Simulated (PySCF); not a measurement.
# IBr (iodine monobromide): revPBE/def2-TZVP (core potential)

Aim: the vertical singlet–triplet gap of IBr (iodine monobromide) at revPBE/def2-TZVP (core potential), from 2 runs. Input form: a Python script.

Program for the calculation: PySCF 2.14.0.

3 further runs of the same task are left out: 3 set aside as unsound or not needed. Runs told in other sessions of the task aren't counted.

**What is known from experiment.**

Iodine monobromide is a heteronuclear diatomic interhalogen; the values below refer to the gas-phase molecule.

The equilibrium I–Br distance from microwave spectroscopy is 2.4691 Å [7]. A compiled bond length of 2.485 Å [8] is an older value and is too long for the equilibrium distance.

Compiled values for the dissociation of IBr into iodine and bromine atoms are 41.9 kcal/mol [4] and 1.82 eV [6], which are equal within rounding. The first is listed for 298 K but matches the dissociation energy at 0 K; the bond enthalpy at 298 K is higher by roughly 0.6 kcal/mol. An experimental bond energy of 42.8 kcal/mol is also tabulated [5], 0.9 kcal/mol above the first.

The compiled standard enthalpy of formation of the gas is 9.76 kcal/mol [1], or 40.8 kJ/mol at 298.15 K [3], the same value in different units. At 0 K it is 11.91 ± 0.02 kcal/mol [2]. The two temperatures imply different reference states, since bromine is conventionally liquid at 298 K but solid at 0 K, so the values are not interchangeable.

X-ray absorption was recorded through the ion yield from an effusive jet of IBr, using synchrotron radiation. The pre-edge resonance at the Br K-edge, a transition from Br 1s to the 4pσ* orbital, lies at about 13474 eV, roughly 1 eV higher than in Br₂ and 2 eV lower than in CF₃Br [9]. The I K-edge has its inflection point at about 33165 eV, on an energy scale calibrated at the Xe K-edge; it is broadened by a lifetime width of about 10 eV and by pre-edge resonances [9]. Neither energy is a direct measure of a 1s ionization energy.

Sources

[1] a printed reference work, on standard formation enthalpies of inorganic substances
[2] a printed reference work, on enthalpies of formation of small gas molecules
[3] a printed reference work, on standard thermodynamic properties of inorganic substances
[4] a printed reference work, on bond dissociation energies of gaseous molecules
[5] a printed reference work, on polar covalence and bond energies of gaseous halides
[6] a printed reference work, on electron affinities and diatomic molecule dissociation energies
[7] a printed reference work, on gas-phase molecular structures of inorganic compounds
[8] a printed reference work, on equilibrium geometries of small main-group molecules
[9] "X-ray induced electron and ion fragmentation dynamics in IBr" (2023, arXiv:2302.02495)

The runs below aren't set against these values.

### Step 1. Starting point

IBr has 2 atoms, charge 0, and is taken as a singlet. SMILES: `BrI`. The coordinates come from a GFN2-xTB relaxation.

Bond lengths: Br1–I2 2.458 Å.

### Step 2. The energy at revPBE/def2-TZVP (core potential)

job.py reads:

```python
# iodine monobromide
from pyscf import gto, dft

molecule = gto.Mole()
molecule.atom = '''
Br     0.000000     0.000000     0.000000
I      0.000000     0.000000     4.644890
'''
molecule.basis = 'def2-tzvp'
molecule.max_memory = 1860
molecule.verbose = 3
molecule.spin = 0
molecule.unit = 'bohr'
molecule.ecp = {'I': 'def2-svp'}
molecule.build()

calc0 = dft.RKS(molecule, xc='revpbe')
calc0.conv_tol = 1e-10
calc0.grids.level = 5
calc0.kernel()
if not calc0.converged:
    calc0 = calc0.newton().run(calc0.mo_coeff, calc0.mo_occ)

e_final = calc0.e_tot
print('E(%s) = %.9f' % ('REVPBE', e_final))
```

Started as:

```bash
$ OMP_NUM_THREADS=1 python job.py
```

The log of the run:

```text
converged SCF energy = -2871.69228098948
E(REVPBE) = -2871.692280989
```

Wall time 11 s (1 thread of Arm Neoverse V1, shared host); peak memory 0.47 GiB.

### Step 3. The triplet at the same level

run.py reads:

```python
from pyscf import gto, dft

mol = gto.Mole()
mol.atom = '''
Br     0.000000     0.000000     0.000000
I      0.000000     0.000000     2.457970
'''
mol.basis = 'def2-tzvp'
mol.max_memory = 1860
mol.spin = 2
mol.verbose = 4
mol.ecp = {'I': 'def2-svp'}
mol.build()

calc0 = dft.UKS(mol, xc='revpbe')
calc0.grids.level = 5
calc0.conv_tol = 1e-10
calc0.kernel()
if not calc0.converged:
    calc0 = calc0.newton().run(calc0.mo_coeff, calc0.mo_occ)

etot = calc0.e_tot
print('E(%s) = %.9f' % ('REVPBE', etot))
```

Started as:

```bash
$ OMP_NUM_THREADS=1 python run.py
```

The log of the run:

```text
PySCF version 2.14.0

[INPUT] num. atoms = 2
[INPUT] num. electrons = 60
[INPUT] charge = 0
[INPUT] spin (= nelec alpha-beta = 2S) = 2
[INPUT] symmetry False subgroup None
[INPUT] Mole.unit = angstrom
[INPUT] Symbol           X                Y                Z      unit          X                Y                Z       unit  Magmom
[INPUT]  1 Br     0.000000000000   0.000000000000   0.000000000000 AA    0.000000000000   0.000000000000   0.000000000000 Bohr   0.0
[INPUT]  2 I      0.000000000000   0.000000000000   2.457970000000 AA    0.000000000000   0.000000000000   4.644890122397 Bohr   0.0

nuclear repulsion = 188.37905245182
number of shells = 32
number of NR pGTOs = 198
number of NR cGTOs = 98
basis = def2-tzvp
ecp = {'I': 'def2-svp'}

******** <class 'pyscf.dft.uks.UKS'> ********
method = UKS
initial guess = minao
damping factor = 0
level_shift factor = 0
DIIS = <class 'pyscf.scf.diis.CDIIS'>
diis_start_cycle = 1
diis_space = 8
diis_damp = 0
SCF conv_tol = 1e-10
SCF conv_tol_grad = None
SCF max_cycles = 50
direct_scf = True
direct_scf_tol = 1e-13
number electrons alpha = 31  beta = 29
XC library pyscf.dft.libxc version 7.0.0
    S. Lehtola, C. Steigemann, M. J.T. Oliveira, and M. A.L. Marques.,  SoftwareX 7, 1–5 (2018)
XC functionals = revpbe
    Y. Zhang and W. Yang.,  Phys. Rev. Lett. 80, 890 (1998)
    J. P. Perdew, K. Burke, and M. Ernzerhof.,  Phys. Rev. Lett. 77, 3865 (1996)
    J. P. Perdew, K. Burke, and M. Ernzerhof.,  Phys. Rev. Lett. 78, 1396 (1997)
radial grids:
    Treutler-Ahlrichs [JCP 102, 346 (1995); DOI:10.1063/1.469408] (M4) radial grids

becke partition: Becke, JCP 88, 2547 (1988); DOI:10.1063/1.454033
pruning grids: <function nwchem_prune>
grids dens level: 5
symmetrized grids: False
atomic radii adjust function: <function treutler_atomic_radii_adjust>
small_rho_cutoff = 0
Set gradient conv threshold to 1e-05
tot grids = 91560
init E= -2828.82070571627
[... the frontier-level lines of each cycle are left out ...]



cycle= 1 E= -2868.62219942796  delta_E= -39.8  |g|= 2.89  |ddm|= 13.3
cycle= 2 E= -2859.28315930859  delta_E= 9.34  |g|= 4.64  |ddm|= 12.1


cycle= 3 E= -2870.90190509195  delta_E= -11.6  |g|= 0.969  |ddm|= 10.7


cycle= 4 E= -2870.65661708064  delta_E= 0.245  |g|= 1.29  |ddm|=  2.4


cycle= 5 E= -2871.48966122306  delta_E= -0.833  |g|= 0.38  |ddm|= 1.07


cycle= 6 E= -2871.58645670051  delta_E= -0.0968  |g|= 0.227  |ddm|= 1.24


cycle= 7 E= -2871.62040740282  delta_E= -0.034  |g|= 0.0688  |ddm|= 1.13



cycle= 8 E= -2871.61952843769  delta_E= 0.000879  |g|= 0.0749  |ddm|= 1.12



cycle= 9 E= -2871.6217147057  delta_E= -0.00219  |g|= 0.0466  |ddm|= 1.12



cycle= 10 E= -2871.62214901047  delta_E= -0.000434  |g|= 0.0371  |ddm|= 0.016



cycle= 11 E= -2871.62246435622  delta_E= -0.000315  |g|= 0.0293  |ddm|= 0.0124


cycle= 12 E= -2871.62265516255  delta_E= -0.000191  |g|= 0.0236  |ddm|= 0.00848


cycle= 13 E= -2871.62289055058  delta_E= -0.000235  |g|= 0.0135  |ddm|= 0.0178


cycle= 14 E= -2871.62294944609  delta_E= -5.89e-05  |g|= 0.00955  |ddm|= 0.0231


cycle= 15 E= -2871.62300545826  delta_E= -5.6e-05  |g|= 0.000962  |ddm|= 0.0174


cycle= 16 E= -2871.62300596  delta_E= -5.02e-07  |g|= 0.000369  |ddm|= 0.00183


cycle= 17 E= -2871.62300604261  delta_E= -8.26e-08  |g|= 5.96e-05  |ddm|= 0.00156


cycle= 18 E= -2871.62300604474  delta_E= -2.12e-09  |g|= 1.06e-05  |ddm|= 0.000446


cycle= 19 E= -2871.6230060448  delta_E= -5.73e-11  |g|= 4.57e-06  |ddm|= 3.44e-05


Extra cycle  E= -2871.62300604472  delta_E= 7.19e-11  |g|= 1.01e-05  |ddm|= 2e-05
converged SCF energy = -2871.62300604472  <S^2> = 2.0028807  2S+1 = 3.0019199
E(REVPBE) = -2871.623006045
```

It took 26 s on 1 thread of Arm Neoverse V1, shared host; peak memory 0.48 GiB.

### Step 4. Outcome

At revPBE/def2-TZVP (core potential):

| quantity | value |
| --- | --- |
| singlet: total energy | -2871.69228 Eh |
| singlet: dipole moment | 0.64 D |
| singlet: HOMO energy | -6.41 eV |
| singlet: LUMO energy | -4.28 eV |
| singlet: HOMO–LUMO gap | 2.13 eV |
| triplet: total energy | -2871.62301 Eh |
| triplet: dipole moment | 0.69 D |
| triplet: HOMO energy (highest over α and β) | -4.53 eV |
| triplet: ⟨S²⟩ | 2.003 |
| vertical energy of the triplet above the singlet | 1.885 eV |

**Reading.** At this shape the triplet lies 1.89 eV (43 kcal/mol) above the singlet.
